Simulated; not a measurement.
# Hydrogen bromide (HBr): from a rough start to a minimum

Aim: relax hydrogen bromide (HBr) from a cheap starting geometry, then compute its harmonic vibrations to see whether it is a minimum and to get the zero-point energy and entropy.

The runs use an electronic-structure code, Gaussian basis; RKS PBE0-D4/def2-TZVP.

Plan: relaxation at PBE0-D4/def2-TZVP; harmonic vibrations at the same level.

1 further run of the same task is left out (set aside as unsound or not needed).

### Step 1. The starting structure

SMILES `Br`, 2 atoms, charge 0, spin multiplicity 1.

Atoms are counted from 1 here; the program's logs count them from 0.

Bond lengths: Br1–H2 1.401 Å.

As a file:

```xyz
2
BrH
Br   -0.5949    0.2150   -0.3008
H     0.5949   -0.2150    0.3008
```

The start is a GFN2-xTB geometry.

### Step 2. Optimising with PBE0-D4/def2-TZVP

The input, in.yaml:

```yaml
crystal:
  periodic: [false, false, false]
  atoms:
    - {symbol: Br, position_ang: [-0.594900, 0.214950, -0.300840]}
    - {symbol: H, position_ang: [0.594900, -0.214950, 0.300840]}
basis:
  gaussian: {orbitals: def2-TZVP}
hamiltonian: {xc: pbe0, dispersion: d4}
relax: {f_tol: 0.005, max_steps: 150}
```

Launch:

```console
dft run in.yaml --threads 2 --pin off --events-out ev --progress --plain --max-ram 32768MiB --backend cpu
```

Further steps of the session: Force constants and modes.

Before running them: what should the planned runs give, taken together? Wanted: point group; shift from the start; total energy; dispersion term; dipole moment; wavenumber; zero-point energy.

The runs gave:

```
                  quantity            value
               point group              C∞v
                     steps                3
shift from the start (rms)          0.010 Å
              total energy   -70054.5783 eV
           dispersion term           -6 meV
             dipole moment           0.95 D
                wavenumber        2668 cm⁻¹
         zero-point energy      16.0 kJ/mol
       entropy at 298.15 K  198.6 J/(mol K)
```

What this shows: The atoms moved 0.010 Å (rms) from the start; Br1–H2 went from 1.401 to 1.420 Å. All wavenumbers are real, so the end point is a minimum. The stiffest mode, 2668 cm⁻¹, is a Br–H stretch. Harmonic hybrid wavenumbers usually lie a few per cent above measured fundamentals. The largest Mulliken charge, +0.22 e, sits on H2.

**Sources of the measured values.**

Compiled equilibrium bond lengths of gaseous HBr are 0.1414 nm from spectroscopy [12] and 1.4145 Å from microwave spectroscopy [14]; a bond length of 1.41 Å is also tabulated [13]. Rotational constants were obtained from infrared line positions of the gas in an absorption cell, with a grating spectrometer that fully separated the lines of the two bromine isotopes [8]. For H⁷⁹Br, B₀ is 8.3516 ± 0.0001 cm⁻¹ and B₁ is 8.1190 ± 0.0001 cm⁻¹; for H⁸¹Br they are 8.3490 ± 0.0002 and 8.1165 ± 0.0002 cm⁻¹ [8]. The derived equilibrium constant of H⁷⁹Br, Bₑ = 8.4678 ± 0.0001 cm⁻¹ [8], is the one that corresponds to a calculated minimum-energy geometry. A compiled B of 8.46 cm⁻¹ [7] lies close to this equilibrium constant and well above B₀. The same infrared study places the fundamental of H⁷⁹Br at 2558.939 ± 0.001 cm⁻¹, and the first overtone at 5027.378 cm⁻¹ for H⁷⁹Br and 5026.636 cm⁻¹ for H⁸¹Br [8]. It also quotes a third overtone of H⁷⁹Br at 9694.495 cm⁻¹ from earlier photographic work [8]. Anharmonic analysis of the band centres gives a harmonic frequency ωₑ of 2649.855 cm⁻¹ for H⁷⁹Br [8]. Anharmonicity thus lowers the fundamental by about 91 cm⁻¹, and a harmonic calculation belongs beside ωₑ. Of the compiled stretching frequencies, 2558 cm⁻¹ for the vapour [18] matches the fundamental and 2650 cm⁻¹ [12] the harmonic value.

The compiled dissociation energies are 87.5 kcal/mol at 298 K [1], 87 kcal/mol [3] and 362 kJ/mol [2], which agree to within about 4 kJ/mol. A static well depth computed without spin-orbit coupling lies higher than the dissociation energy at absolute zero for two reasons: the zero-point energy of the molecule takes away about 16 kJ/mol, and the spin-orbit stabilisation of the free bromine atom about 15 kJ/mol more. At 298 K, thermal enthalpy restores about 4 kJ/mol. The enthalpy of formation of the gas from the elements is compiled as −36.2 kJ/mol [4, 5] and as −8.66 kcal/mol [6], the same value in different units; at 298 K the reference state of bromine is the liquid, so a calculation that starts from gaseous Br₂ must also include its vaporisation. The permanent dipole moment is compiled as 2.74 × 10⁻³⁰ C m [9], 0.82 D [10] and 0.827 D [11], which agree to about one per cent. Mean polarisability volumes are 3.49 Å³ from molar refraction [16], 3.58 × 10⁻²⁴ cm³ in an older compilation [15] and 3.61 × 10⁻²⁴ cm³ [17]; 1 Å³ equals 10⁻²⁴ cm³, so these values span 0.12 Å³. For the deuterated molecule DBr, the magnitude of the ⁷⁹Br nuclear quadrupole coupling is compiled as 533 MHz [19]. Comparison with a computed electric field gradient also requires the quadrupole moment of the ⁷⁹Br nucleus.

Sources

[1] a printed reference work, on bond dissociation energies of gaseous molecules
[2] a printed reference work, on chemical bonds, bond energies and intermolecular forces
[3] a printed reference work, on electronegativity, bond polarity and oxidation numbers
[4] a printed reference work, on thermochemical and physical properties of inorganic compounds
[5] a printed reference work, on standard thermodynamic data of elements and compounds
[6] a printed reference work, on heats and free energies of formation of compounds
[7] a printed reference work, on rotational energy levels and spectroscopy of linear molecules
[8] "Infrared Spectrum of Hydrobromic Aid" (1960, doi:10.6028/jres.064A.039)
[9] a printed reference work, on preparation and properties of halogens and hydrogen halides
[10] a printed reference work, on bond lengths and dipole moments of small molecules
[11] a printed reference work, on permittivity and dipole moments of gases
[12] a printed reference work, on molecular spectroscopy data for small molecules
[13] a printed reference work, on bond energies and bond lengths of simple molecules
[14] a printed reference work, on bond lengths and angles of gas-phase inorganic molecules
[15] a printed reference work, on heats of formation and intermolecular forces of molecules
[16] a printed reference work, on dipole moments and polarizabilities of small molecules
[17] a printed reference work, on molecular dipole moments, polarizabilities and electron affinities
[18] a printed reference work, on XH stretching frequencies of simple hydrides
[19] a printed reference work, on nuclear quadrupole coupling in diatomic halides

From “Infrared Spectrum of Hydrobromic Aid”, 1960, pmc:5287044, for the gas of BrH: vibrational band 2558.94 ± 0.001 cm⁻¹.

NIST CCCBDB Release 22 (SRD 101), experimental dipoles reports, for the gas of BrH: dipole moment 0.827 D.

From CRC Handbook of Chemistry and Physics, for the gas of BrH at 298.15 K: entropy 198.7 J/mol/K.

Wall time of the runs with 2 atoms in the input: PBE0-D4/def2-TZVPP single point, 0.5 s; PBE0-D4/def2-TZVP relaxation, 2.5 s; PBE0-D4/def2-TZVP vibrational analysis, 3.5 s. They ran on 2 threads of AMD EPYC 7R13. The times give a sense of scale, and aren't a controlled comparison. The hosts were shared, so the times are rough. The program was a development build.
